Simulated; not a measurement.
# Cd on a Ga site in GaAs, part 3 of 3

What does a Cd on a Ga site cost in GaAs, and how do its neighbours move? It is set in a cell of 32 host atoms, in the charges 0, -1.

DFT LDA, scalar-relativistic, plane waves, PAW. Earlier steps stand in the parts before.

### 13 Relaxing the defect, charge -1

The start is the relaxed geometry of the nearest charge, nudged a little.

Input file input.yaml:

```yaml
crystal:
  lattice:
    - [5.6033815906, -5.6033815906, 5.6033815906]
    - [-5.6033815906, -5.6033815906, -5.6033815906]
    - [5.6033815906, 5.6033815906, -5.6033815906]
  atoms:
    - { symbol: Cd, position: [0.5049545001, 0.7497489205, 0.7499260558] }
    - { symbol: Ga, position: [0.754274721, 0.7505749044, 0.5008684388] }
    - { symbol: Ga, position: [0.754204034, 0.5005504748, 0.7504796547] }
    - { symbol: Ga, position: [0.0008632452, 0.7503623709, 0.2504822611] }
    - { symbol: Ga, position: [-0.0021860091, 0.4970035362, 0.4971014134] }
    - { symbol: Ga, position: [0.0008374997, 0.2501475394, 0.7504544024] }
    - { symbol: Ga, position: [0.2512500922, 0.7504938523, 0.0037279664] }
    - { symbol: Ga, position: [0.2472798655, 0.4970922899, 0.2474658059] }
    - { symbol: Ga, position: [0.2473119776, 0.2476101363, 0.4972951118] }
    - { symbol: Ga, position: [0.251365594, 0.0035912774, 0.7505468915] }
    - { symbol: Ga, position: [0.5005957814, 0.5009451664, 0.0040440715] }
    - { symbol: Ga, position: [0.5007170022, 0.2500139064, 0.2503185343] }
    - { symbol: Ga, position: [0.5006362735, 0.0039694199, 0.5012450654] }
    - { symbol: Ga, position: [0.7503189564, 0.2534415694, 9.66331e-05] }
    - { symbol: Ga, position: [0.7502929855, -0.0001169571, 0.253261123] }
    - { symbol: Ga, position: [0.0034610039, -0.0001180416, -7.5382e-06] }
    - { symbol: As, position: [0.5065088864, 0.0112120859, 0.7546353741] }
    - { symbol: As, position: [0.7509033485, 0.0008412783, 0.5032833251] }
    - { symbol: As, position: [0.7621022192, 0.7516106954, 0.7516484177] }
    - { symbol: As, position: [-0.0016941863, -0.002441518, 0.2481202152] }
    - { symbol: As, position: [0.0033581414, 0.7503803504, 0.5001228897] }
    - { symbol: As, position: [0.0033627931, 0.4998421069, 0.7505259234] }
    - { symbol: As, position: [0.2533970216, 0.0008227837, 0.000896924] }
    - { symbol: As, position: [0.2504901129, 0.7505319665, 0.2529498394] }
    - { symbol: As, position: [0.2359275722, 0.4908331053, 0.4893234882] }
    - { symbol: As, position: [0.250484383, 0.2527270845, 0.7506348752] }
    - { symbol: As, position: [0.5026035588, 0.7511527632, 0.0115921018] }
    - { symbol: As, position: [0.5007610312, 0.4999185602, 0.2531867457] }
    - { symbol: As, position: [0.5005977628, 0.252947527, 0.5001319424] }
    - { symbol: As, position: [0.7509908968, 0.50335191, 0.0009811978] }
    - { symbol: As, position: [0.7479591438, 0.2480062798, 0.2481240445] }
    - { symbol: As, position: [-0.0018675067, 0.2478886645, -0.002376906] }
  host:
    lattice:
      - [0.0, 2.8016907953, 2.8016907953]
      - [2.8016907953, 0.0, 2.8016907953]
      - [2.8016907953, 2.8016907953, 0.0]
    atoms:
      - { symbol: Ga, position: [0.0, 0.0, 0.0] }
      - { symbol: As, position: [0.75, 0.75, 0.75] }
total_charge: -1
basis:
  ecutwfc: 420
  xc_grid: 2
kpoints:
  mp_grid: { grid: [3, 3, 3], shift: [0.0, 0.0, 0.0] }
hamiltonian:
  xc: lda
scf:
  occupations: { method: gaussian, width: 0.02 }
output:
  forces: true
  stress: false
  eigenvalues: true
  charged_corrections:
    defect_position: [0.5, 0.75, 0.75]
    epsilon: [[15.8256, 0.0, 0.0], [0.0, 15.8256, 0.0], [0.0, 0.0, 15.8256]]
  write_density: true
  write_potential: true
  elf: true
  volumetric_format: npy
relax:
  adjacent_minimum: "off"
  f_tol: 0.025
  max_steps: 45
```

The run is started by

```bash
$ dft run input.yaml --threads 4 --pin off --max-ram 8192MiB --backend cpu --events-out ev --progress --plain --runs-dir out
```

What it wrote, shortened:

```text
Warning: RAYON_NUM_THREADS=4 ignored (pool sized by the plan → 4); use --threads N
[...]
Pseudopotentials: kind: paw
Pseudopotential: Cd, paw, valence charge 20, recommended cutoff 420 eV (normal), Cd.paw
Pseudopotential: Ga, paw, valence charge 13, recommended cutoff 420 eV (normal), Ga.paw
Pseudopotential: As, paw, valence charge 15, recommended cutoff 420 eV (normal), As.paw
Functional definition: SPW92
[...]
Crystal: 32 atoms, lattice volume = 703.737 Å³
[...]
  F (periodic)     = -140102.167593  (uncorrected; the corrections below are reported, never added to it)
[...]
  F Makov-Payne    = -140102.019855  (F + E_corr1; no measured alignment; for a localised charge, not one spread in a band: unchecked)
  no potential alignment in this run, which stands beside a crystal: run the host's input off dft write-host-input, and read the two finished runs by dft place-levels (neither reads a slab, a wire or a sheet, whose cell leaves a vacuum)
--- Band table (eV; the first three rows and the last of 14) ---
[...]
```

### 14 The log goes on: Cd on a Ga site (a), charge -1, atoms relaxed at the host's cell

Output, continued, shortened:

```text
[...]
--- Relaxed structure (4 steps of the walk, 4 accepted, 0 SCFs on fresh bases) ---
  F+E_penalty+E_count = -140102.16759270 eV   max|allowed force component| = 2.894e-3 eV/Å
  atoms:
    - { symbol: Cd, position: [0.5010871815349787, 0.7502670331135807, 0.7505371095903284] }
    - { symbol: Ga, position: [0.7550027100367505, 0.7505799445917177, 0.5018524612481753] }
[...]
    - { symbol: As, position: [0.5010036562250711, 0.49996597584401653, 0.2531847958896988] }
    - { symbol: As, position: [0.5009689865246998, 0.25296219866488573, 0.5001728098298653] }
    - { symbol: As, position: [0.7514657846461428, 0.5034340122038741, 0.0011986262214027654] }
    - { symbol: As, position: [0.7480730391601049, 0.24802208131056527, 0.2481956314628679] }
    - { symbol: As, position: [-0.0014553319587222724, 0.24807089420607933, -0.0022864324473431397] }
```

It took 10 min on 4 threads of Arm Neoverse V1, shared host; peak memory 4.7 GiB.

Relaxation path:

```
step  energy from step 1 (eV/cell)  largest force component (eV/Å)
   1                        0.0000                          0.5732
   2                       -0.0402                          0.1071
   3                       -0.0426                          0.0029
   4                       -0.0426                          0.0029
```

Step 1 is the start. Step 4 solves the same geometry again.

The atom that moved most is As17, by 0.05 Å.

For the maps the cell is shifted so that the defect's site lies at its middle.

Density in a lattice plane of the grid's cell (edges 9.71 and 9.71 Å, at 0.505 of the third edge), which holds Cd and Ga and As.

Ten even steps from '0' (0.02 e/Å³) to '9' (46.75 e/Å³):
```
000000000000000000000000
000000000000000000000000
000000000000000000000000
000000210000320000000000
000002810002510000000000
000000000000000000000000
000000000000000000000000
000000000000000000000000
000000000000220000110000
000000000002520001530000
000000000001100000100000
000000000000000000000000
000000000000000000000000
110000000000000000110000
620000000000000001820001
100000000000000000000000
000000000000000000000000
000000000000000000000000
110000210000000000000000
910002620000000000000002
```
Columns run along the first of these edges and rows up along the second, over one cell in 24 and 20 even steps from the bottom left corner. Atoms in the plane (fractional): Cd at (0.50, 0.51), Ga at (0.76, 0.26), Ga at (0.00, 0.01), Ga at (0.25, 0.76), As at (0.76, 0.51), As at (0.00, 0.26), As at (0.25, 0.01), As at (0.50, 0.77).

ELF in the same plane.

Ten even steps from ' ' (0.01) to '@' (0.88):
```
..::==%%##++++##**--    ..::::..        ..::::..
::--==**##%%%%##++::::==++****++::      ..----::
......==**++------==**##****##**--      ....::::
      ::--::    ::**%%++::--****::              
    ..::::  ::  --####::::==##++..              
    ..::::....::==####****####==..      ....    
    ..----::::::==**####**==--::..::====++==::  
      ..::::..  ..----::::--::::==******##**==..
                  ::::==##**==::####==--**##++..
                ..::==##@@##--==%%==::::****--  
    ....        ..::--++**==::**##++==**##++..  
==++++==::      ..::::----::::**####%%%%**--..::
**####**--      ......::......--++++==------++**
----****--                    ::--::    ::++%%**
::::****::                  ..::::  ::  --##%%--
==####==      ......        ..::::....::==%%##++
%%%%++::..--==++++==::      ..::--::::--==**##%%
==------******####**--        ..::::......--**++
    ::++%%**----****--                    ::--::
--  --%%##::::--**++..                  ..::::  
```
Columns run along the first of these edges and rows up along the second, over one cell in 24 and 20 even steps from the bottom left corner. Atoms in the plane (fractional): Cd at (0.50, 0.51), Ga at (0.76, 0.26), Ga at (0.00, 0.01), Ga at (0.25, 0.76), As at (0.76, 0.51), As at (0.00, 0.26), As at (0.25, 0.01), As at (0.50, 0.77).

Both are smooth fields of the valence electrons: close to the nuclei they are not physical.

Maxima of ELF outside the ion cores: 0.78 on the As–Ga line, 1.1 Å from As; 0.75 on the As–Cd line, 1.0 Å from As.

### 15 Formation energy and levels

| charge | E(defect cell) - E(host) (eV) | image and alignment correction (eV) | over the neutral state, Fermi level at the valence top (eV) | formation energy (eV) | moment over the host's (μB) | largest move (Å) | neighbours |
| --- | --- | --- | --- | --- | --- | --- | --- |
| 0 | -4409.886 | 0.000 | 0.000 | 1.02 | 0.00 | 0.11 | 4 As at 2.53 Å |
| -1 | -4401.426 | -0.045 | 0.178 | 1.19 | 0.00 | 0.11 | 4 As at 2.53 Å |

Atoms are taken from and returned to the elements' standard states: Ga -3706.981 eV, Cd -8117.884 eV an atom at this level. Charged cells are corrected for image charges with the static dielectric tensor and aligned with the host's potential at far atoms (dft place-levels); the valence top of the host lies at 8.238 eV on the runs' scale, and no band-filling term is added.

```
Fermi level (eV)  charge 0  charge -1
            0.00      1.02       1.19
            0.12      1.02       1.07
            0.24      1.02       0.95
            0.36      1.02       0.83
            0.49      1.02       0.71
```

### 16 Outcome

This closing draws on all 3 parts. Changes of volume or cell count from the first structure of part 1.

```
                                                               quantity                                                                      value
                                            relaxed cell (conventional)  a = 5.603 Å, b = 5.603 Å, c = 5.603 Å, α = 90.00°, β = 90.00°, γ = 90.00°
                                                   space group (0.01 Å)                                                            F-43m (No. 216)
                                                                 volume                                                              21.99 Å³/atom
formation energy (elements from runs with the same settings, not shown)                                                              -0.32 eV/atom
                                                               host gap                                                                    0.49 eV
                                              formation energy, neutral                                                                    1.02 eV
                                                        moment, neutral                                                                    0.00 μB
             nearest atoms after relaxation, one image of each, neutral                                                             4 As at 2.53 Å
                                     level (0/-1) above the valence top                                                                    0.18 eV
```

**Reading.** The cell shrank by 7.5 % in volume on relaxing. A measured lattice constant a of GaAs is 5.65325 Å (298 K; a printed reference work, textbook); the calculated 5.603 Å misses it by -0.9 %. That is the cell relaxed with LDA, without thermal expansion or zero-point motion. Forming the neutral defect takes 1.02 eV with the elements as reservoirs. The neutral defect adds no moment in this cell, where a carrier can spread over band states. Among the charges computed the stable one is 0 at the valence top, changing to -1 at 0.18 eV, in a gap of 0.49 eV. The alignment term, up to 0.19 eV here, is marked as doubtful by the program in a cell of this size. Levels are placed in the host's Kohn-Sham gap, which is usually too small at this level and squeezes them. With 32 host sites the defect feels its images, so energies are good to tenths of an eV at best. Other minima may exist. Where the defect's electrons or holes spill into a band, band filling in so small a cell adds more. Some runs ended without the moments they were started with.
